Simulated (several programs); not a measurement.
Many methods on one cell: SiO2 (P4_12_12)

Measured values to be reproduced:
- volume: 14.29 Å³ an atom (from the lattice constants; a of low cristobalite; a printed reference work on crystal structures of silica-like trivalent metal monophosphates)

A 12-atom cell of SiO2 from a published structure, relaxed with r2SCAN in the unnamed code, was computed with several methods. Space group P4_12_12 (No. 92), tetragonal; conventional cell a = 4.979 Å, c = 6.915 Å, 14.29 Å³ an atom. Si has 4 O at 1.61 Å; O has 2 Si at 1.61 Å. Spin-unpolarised calculation; the starting structure is a published one, and the numbers are computed.

Space group P4_12_12 (No. 92). a = 4.979 Å, b = 4.979 Å, c = 6.915 Å, α = 90.00°, β = 90.00°, γ = 90.00°
```csv
atom,site,symmetry,x,y,z
Si,4a,..2,0.3025,0.3025,0.0000
O,8b,1,0.2382,0.1093,0.1815
```

Gaps and times are for a single point on this cell; volume and bulk modulus come from each method's own relaxation or energy curve at fixed shape, which is too stiff where a cell has free coordinates or axes. Times are rough, from shared hosts (Arm Neoverse V1; NVIDIA H100 80GB HBM3). A double dagger marks a value from a curve with shape and coordinates held. PM6 (MOPAC), PM7 (MOPAC), GFN1-xTB (tblite), GFN2-xTB (tblite) treat a cluster of cells at its zone centre, which samples few k points: where these miss a band edge, the gap comes out too large for that reason alone. Gaps from k meshes are read at a limited set of points (mesh, symmetry points, PBE's band edges), so each method's own least gap may be somewhat smaller. Force fields have no electrons; where one was fitted to this phase, its volume and modulus reflect the fit. xTB and the PM methods were fitted mostly to molecules, and can miss a solid's gap by electronvolts. Minimal bases can be far off for gaps. PBE/DZVP lies far from plane-wave PBE here, an effect of basis or sampling. Times of the plane-wave ladder aren't listed, since it ran on unlike processors and cards. GLLB-SC's gap includes the derivative discontinuity. d marks a direct gap, i an indirect one (no mark: not told apart), a dash a value that wasn't computed or didn't pass its checks.

```
                              method              kind  gap (eV)  own volume (Å³/atom)  bulk modulus (GPa)  atoms computed  processor time
                              PBEsol         semilocal         –                 14.83                   –              12               –
         SiO.1997.vashishta (LAMMPS)       force field         –                 13.55                 55‡              12               –
                SiO.tersoff (LAMMPS)       force field         –                 15.31                142‡              12               –
     non-self-consistent DFTB (CP2K)     tight binding   12.92 i                     –                   –              12               –
light PBE (260 eV and a coarse mesh)  light plane-wave    5.61 d                     –                   –              12           3.4 s
                   GFN1-xTB (tblite)     tight binding      9.37                15.19‡                152‡         cluster               –
                   GFN2-xTB (tblite)     tight binding      6.65                14.49‡                155‡         cluster               –
                         PM7 (MOPAC)    semi-empirical     10.23                13.52‡                210‡         cluster               –
                         PM6 (MOPAC)    semi-empirical      9.90                     –                   –         cluster               –
                      PBE/SZV (CP2K)       small basis    6.61 d                     –                   –              12               –
                                 LDA         semilocal    5.48 d                 14.04                   –              12               –
                                 PBE         semilocal    5.73 d                 15.29                156‡              12               –
                     PBE/DZVP (CP2K)       small basis    7.13 d                14.72‡                152‡              12               –
                               HSE06            hybrid    7.51 d                     –                   –              12               –
                              r2SCAN         semilocal    6.35 d                 14.29                177‡              12               –
                      GLLB-SC (GPAW)   model potential      9.67                     –                   –              12               –
                                PBE0            hybrid    8.28 d                     –                   –              12               –
                            DDH-PBE0            hybrid   10.24 d                     –                   –              12               –
                             r2SCAN0            hybrid    8.63 d                     –                   –              12               –
```

Against HSE06 (7.51 eV) and with closed or daggered gaps left aside, the nearest gap at the points sampled is that of PBE/DZVP (CP2K) (-0.38 eV) and the farthest that of non-self-consistent DFTB (CP2K) (+5.41 eV). HSE06 is only a yardstick of convenience: for gaps this wide it usually falls short of measured ones, so a larger value can be the better one.

Volumes against r2SCAN's: PBEsol +3.8 %, SiO.1997.vashishta (LAMMPS) -5.2 %, SiO.tersoff (LAMMPS) +7.1 %, LDA -1.7 %, PBE +7.0 %.

Runs without a result: non-self-consistent DFTB (CP2K) (relaxation).

Comparison with experiment:
- Volume, measured 14.29 Å³ an atom: PBEsol +3.8 %, SiO.1997.vashishta (LAMMPS) -5.2 %, SiO.tersoff (LAMMPS) +7.1 %, LDA -1.7 %, PBE +7.1 %, r2SCAN 0.0 %.
The calculations are for a static lattice; samples hold vibrations, temperature and, in optical gaps, excitons. A measured value is shown where most reports agree with it, and only for the quantities listed.
